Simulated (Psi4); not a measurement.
# HBr (SMILES Br): CAM-B3LYP-D3(BJ)/6-311G(d,p) (density fitting with def2-universal-jkfit)

Aim: a short trajectory of HBr. Input form: an ASE script.

The results are computed with Psi4 1.11.

**What is known from experiment.**

Compiled equilibrium bond lengths of gaseous HBr are 0.1414 nm from spectroscopy [12] and 1.4145 Å from microwave spectroscopy [14]; a bond length of 1.41 Å is also tabulated [13]. Rotational constants were obtained from infrared line positions of the gas in an absorption cell, with a grating spectrometer that fully separated the lines of the two bromine isotopes [8]. For H⁷⁹Br, B₀ is 8.3516 ± 0.0001 cm⁻¹ and B₁ is 8.1190 ± 0.0001 cm⁻¹; for H⁸¹Br they are 8.3490 ± 0.0002 and 8.1165 ± 0.0002 cm⁻¹ [8]. The derived equilibrium constant of H⁷⁹Br, Bₑ = 8.4678 ± 0.0001 cm⁻¹ [8], is the one that corresponds to a calculated minimum-energy geometry. A compiled B of 8.46 cm⁻¹ [7] lies close to this equilibrium constant and well above B₀. The same infrared study places the fundamental of H⁷⁹Br at 2558.939 ± 0.001 cm⁻¹, and the first overtone at 5027.378 cm⁻¹ for H⁷⁹Br and 5026.636 cm⁻¹ for H⁸¹Br [8]. It also quotes a third overtone of H⁷⁹Br at 9694.495 cm⁻¹ from earlier photographic work [8]. Anharmonic analysis of the band centres gives a harmonic frequency ωₑ of 2649.855 cm⁻¹ for H⁷⁹Br [8]. Anharmonicity thus lowers the fundamental by about 91 cm⁻¹, and a harmonic calculation belongs beside ωₑ. Of the compiled stretching frequencies, 2558 cm⁻¹ for the vapour [18] matches the fundamental and 2650 cm⁻¹ [12] the harmonic value.

The compiled dissociation energies are 87.5 kcal/mol at 298 K [1], 87 kcal/mol [3] and 362 kJ/mol [2], which agree to within about 4 kJ/mol. A static well depth computed without spin-orbit coupling lies higher than the dissociation energy at absolute zero for two reasons: the zero-point energy of the molecule takes away about 16 kJ/mol, and the spin-orbit stabilisation of the free bromine atom about 15 kJ/mol more. At 298 K, thermal enthalpy restores about 4 kJ/mol. The enthalpy of formation of the gas from the elements is compiled as −36.2 kJ/mol [4, 5] and as −8.66 kcal/mol [6], the same value in different units; at 298 K the reference state of bromine is the liquid, so a calculation that starts from gaseous Br₂ must also include its vaporisation. The permanent dipole moment is compiled as 2.74 × 10⁻³⁰ C m [9], 0.82 D [10] and 0.827 D [11], which agree to about one per cent. Mean polarisability volumes are 3.49 Å³ from molar refraction [16], 3.58 × 10⁻²⁴ cm³ in an older compilation [15] and 3.61 × 10⁻²⁴ cm³ [17]; 1 Å³ equals 10⁻²⁴ cm³, so these values span 0.12 Å³. For the deuterated molecule DBr, the magnitude of the ⁷⁹Br nuclear quadrupole coupling is compiled as 533 MHz [19]. Comparison with a computed electric field gradient also requires the quadrupole moment of the ⁷⁹Br nucleus.

Sources

[1] a printed reference work, on bond dissociation energies of gaseous molecules
[2] a printed reference work, on chemical bonds, bond energies and intermolecular forces
[3] a printed reference work, on electronegativity, bond polarity and oxidation numbers
[4] a printed reference work, on thermochemical and physical properties of inorganic compounds
[5] a printed reference work, on standard thermodynamic data of elements and compounds
[6] a printed reference work, on heats and free energies of formation of compounds
[7] a printed reference work, on rotational energy levels and spectroscopy of linear molecules
[8] "Infrared Spectrum of Hydrobromic Aid" (1960, doi:10.6028/jres.064A.039)
[9] a printed reference work, on preparation and properties of halogens and hydrogen halides
[10] a printed reference work, on bond lengths and dipole moments of small molecules
[11] a printed reference work, on permittivity and dipole moments of gases
[12] a printed reference work, on molecular spectroscopy data for small molecules
[13] a printed reference work, on bond energies and bond lengths of simple molecules
[14] a printed reference work, on bond lengths and angles of gas-phase inorganic molecules
[15] a printed reference work, on heats of formation and intermolecular forces of molecules
[16] a printed reference work, on dipole moments and polarizabilities of small molecules
[17] a printed reference work, on molecular dipole moments, polarizabilities and electron affinities
[18] a printed reference work, on XH stretching frequencies of simple hydrides
[19] a printed reference work, on nuclear quadrupole coupling in diatomic halides

This is context; the session makes no direct comparison.

### 1 Starting point

The species is HBr (2 atoms), meant as a singlet with charge 0. As SMILES, `Br`. The coordinates come from a PBE0-D4/def2-TZVP relaxation. The run starts from this shape.

Bond lengths: Br1–H2 1.420 Å.

### 2 Molecular dynamics at CAM-B3LYP-D3(BJ)/6-311G(d,p) (density fitting with def2-universal-jkfit)

Contents of run.py:

```python
import numpy as np
from ase.calculators.psi4 import Psi4
from ase import Atoms
from ase import units
from ase.md.velocitydistribution import MaxwellBoltzmannDistribution, Stationary
from ase.md.verlet import VelocityVerlet

mol = Atoms(['Br', 'H'], positions=[
    [-0.603220, 0.217960, -0.305050],
    [0.603220, -0.217960, 0.305050],
])
calc = Psi4(atoms=mol, method='cam-b3lyp-d3bj', basis='6-311G**', memory='1600MB', num_threads=1, charge=0, multiplicity=1, label='brh', reference='rks')
calc.psi4.set_options({'df_basis_scf': 'def2-universal-jkfit'})
mol.calc = calc

MaxwellBoltzmannDistribution(mol, temperature_K=600.0, rng=np.random.default_rng(126))
Stationary(mol)
dyn = VelocityVerlet(mol, 0.5 * units.fs)
def show():
    ep, ek = mol.get_potential_energy(), mol.get_kinetic_energy()
    print(f'step {dyn.nsteps:3d}  Epot {ep:14.6f}  Ekin {ek:9.6f}  Etot {ep + ek:14.6f} eV  T {mol.get_temperature():7.1f} K')
dyn.attach(show)
dyn.run(15)
```

Command:

```
$ python run.py
```

brh.dat:

```text
[...]
  Running in c1 symmetry.
[...]
  Nuclear repulsion =   13.147997534416048
[...]
  Multiplicity = 1
[...]
  Nalpha       = 18
  Nbeta        = 18
[...]
    Number of basis functions: 50
[...]
   @DF-RKS iter   1: -2574.41221638986144   -1.15953e+00   4.27799e-02 ADIIS/DIIS
[...]
   @DF-RKS iter   9: -2574.84712608572590   -4.54747e-13   2.09239e-09 DIIS
[...]
    Orbital Energies [Eh]
    ---------------------
    Doubly Occupied:
       1A   -482.901490     2A    -62.551239     3A    -56.373173
       4A    -56.369399     5A    -56.369399     6A     -8.772743
       7A     -6.605810     8A     -6.592838     9A     -6.592838
      10A     -2.718974    11A     -2.714797    12A     -2.714797
      13A     -2.704653    14A     -2.704653    15A     -0.881179
      16A     -0.512531    17A     -0.370950    18A     -0.370950
[...]
  @DF-RKS Final Energy: -2574.84712608572590
   => Energetics <=
    Nuclear Repulsion Energy =             13.1479975344160476
    One-Electron Energy =               -3608.8350735075350713
    Two-Electron Energy =                1092.6037675960546949
    DFT Exchange-Correlation Energy =     -71.7635398604844426
    Empirical Dispersion Energy =          -0.0002778481772411
    VV10 Nonlocal Energy =                  0.0000000000000000
    Total Energy =                      -2574.8471260857259040
[...]
 Multipole Moments:
 ------------------------------------------------------------------------------------
     Multipole            Electronic (a.u.)      Nuclear  (a.u.)        Total (a.u.)
 ------------------------------------------------------------------------------------
 L = 1.  Multiply by 2.5417464519 to convert [e a0] to [Debye]
 Dipole X            :         -0.8049052            1.1506052            0.3457000
 Dipole Y            :          0.4891349           -0.6992142           -0.2100793
 Dipole Z            :         -0.3832843            0.5479016            0.1646173
 Magnitude           :                                                    0.4367386
[...]
  -Total Gradient:
     Atom            X                  Y                   Z
    ------   -----------------  -----------------  -----------------
       1        0.004992474661    -0.003033889488     0.002377344621
       2       -0.004995886611     0.003035962904    -0.002378969343
[...]
```

Standard output:

```text
step   0  Epot  -70065.161052  Ekin  0.216268  Etot  -70064.944784 eV  T   836.6 K
step   1  Epot  -70065.153116  Ekin  0.208577  Etot  -70064.944539 eV  T   806.8 K
step   2  Epot  -70065.131589  Ekin  0.187429  Etot  -70064.944160 eV  T   725.0 K
step   3  Epot  -70065.102011  Ekin  0.158255  Etot  -70064.943756 eV  T   612.2 K
step   4  Epot  -70065.070499  Ekin  0.127100  Etot  -70064.943400 eV  T   491.6 K
step   5  Epot  -70065.042593  Ekin  0.099466  Etot  -70064.943127 eV  T   384.8 K
step   6  Epot  -70065.022617  Ekin  0.079667  Etot  -70064.942950 eV  T   308.2 K
step   7  Epot  -70065.013403  Ekin  0.070530  Etot  -70064.942873 eV  T   272.8 K
step   8  Epot  -70065.016192  Ekin  0.073296  Etot  -70064.942896 eV  T   283.5 K
step   9  Epot  -70065.030613  Ekin  0.087593  Etot  -70064.943019 eV  T   338.8 K
step  10  Epot  -70065.054686  Ekin  0.111445  Etot  -70064.943242 eV  T   431.1 K
step  11  Epot  -70065.084873  Ekin  0.141317  Etot  -70064.943556 eV  T   546.6 K
step  12  Epot  -70065.116237  Ekin  0.172297  Etot  -70064.943940 eV  T   666.5 K
step  13  Epot  -70065.142865  Ekin  0.198523  Etot  -70064.944342 eV  T   767.9 K
step  14  Epot  -70065.158731  Ekin  0.214055  Etot  -70064.944676 eV  T   828.0 K
step  15  Epot  -70065.159102  Ekin  0.214285  Etot  -70064.944817 eV  T   828.9 K
```

Run time: 31 s. Hardware: 1 thread of Intel Xeon at 2.60GHz (Ice Lake), shared host; peak memory 0.43 GiB.

Step by step:

| step | potential energy change (eV) | largest force (eV/Å) |
| --- | --- | --- |
| 0 | 0.0000 | 0.0091 |
| 1 | 0.0079 | 0.6150 |
| 2 | 0.0295 | 1.1380 |
| 3 | 0.0590 | 1.5543 |
| 4 | 0.0906 | 1.8686 |
| 5 | 0.1185 | 2.0896 |
| 6 | 0.1384 | 2.2258 |
| 7 | 0.1476 | 2.2838 |
| 8 | 0.1449 | 2.2665 |
| 9 | 0.1304 | 2.1731 |
| 10 | 0.1064 | 1.9988 |
| 11 | 0.0762 | 1.7361 |
| 12 | 0.0448 | 1.3757 |
| 13 | 0.0182 | 0.9104 |
| 14 | 0.0023 | 0.3393 |
| 15 | 0.0020 | 0.3246 |

### 3 Results

At CAM-B3LYP-D3(BJ)/6-311G** (density fitting with def2-universal-jkfit):

| quantity | value |
| --- | --- |
| potential energy of the last frame | -2574.84713 Eh |
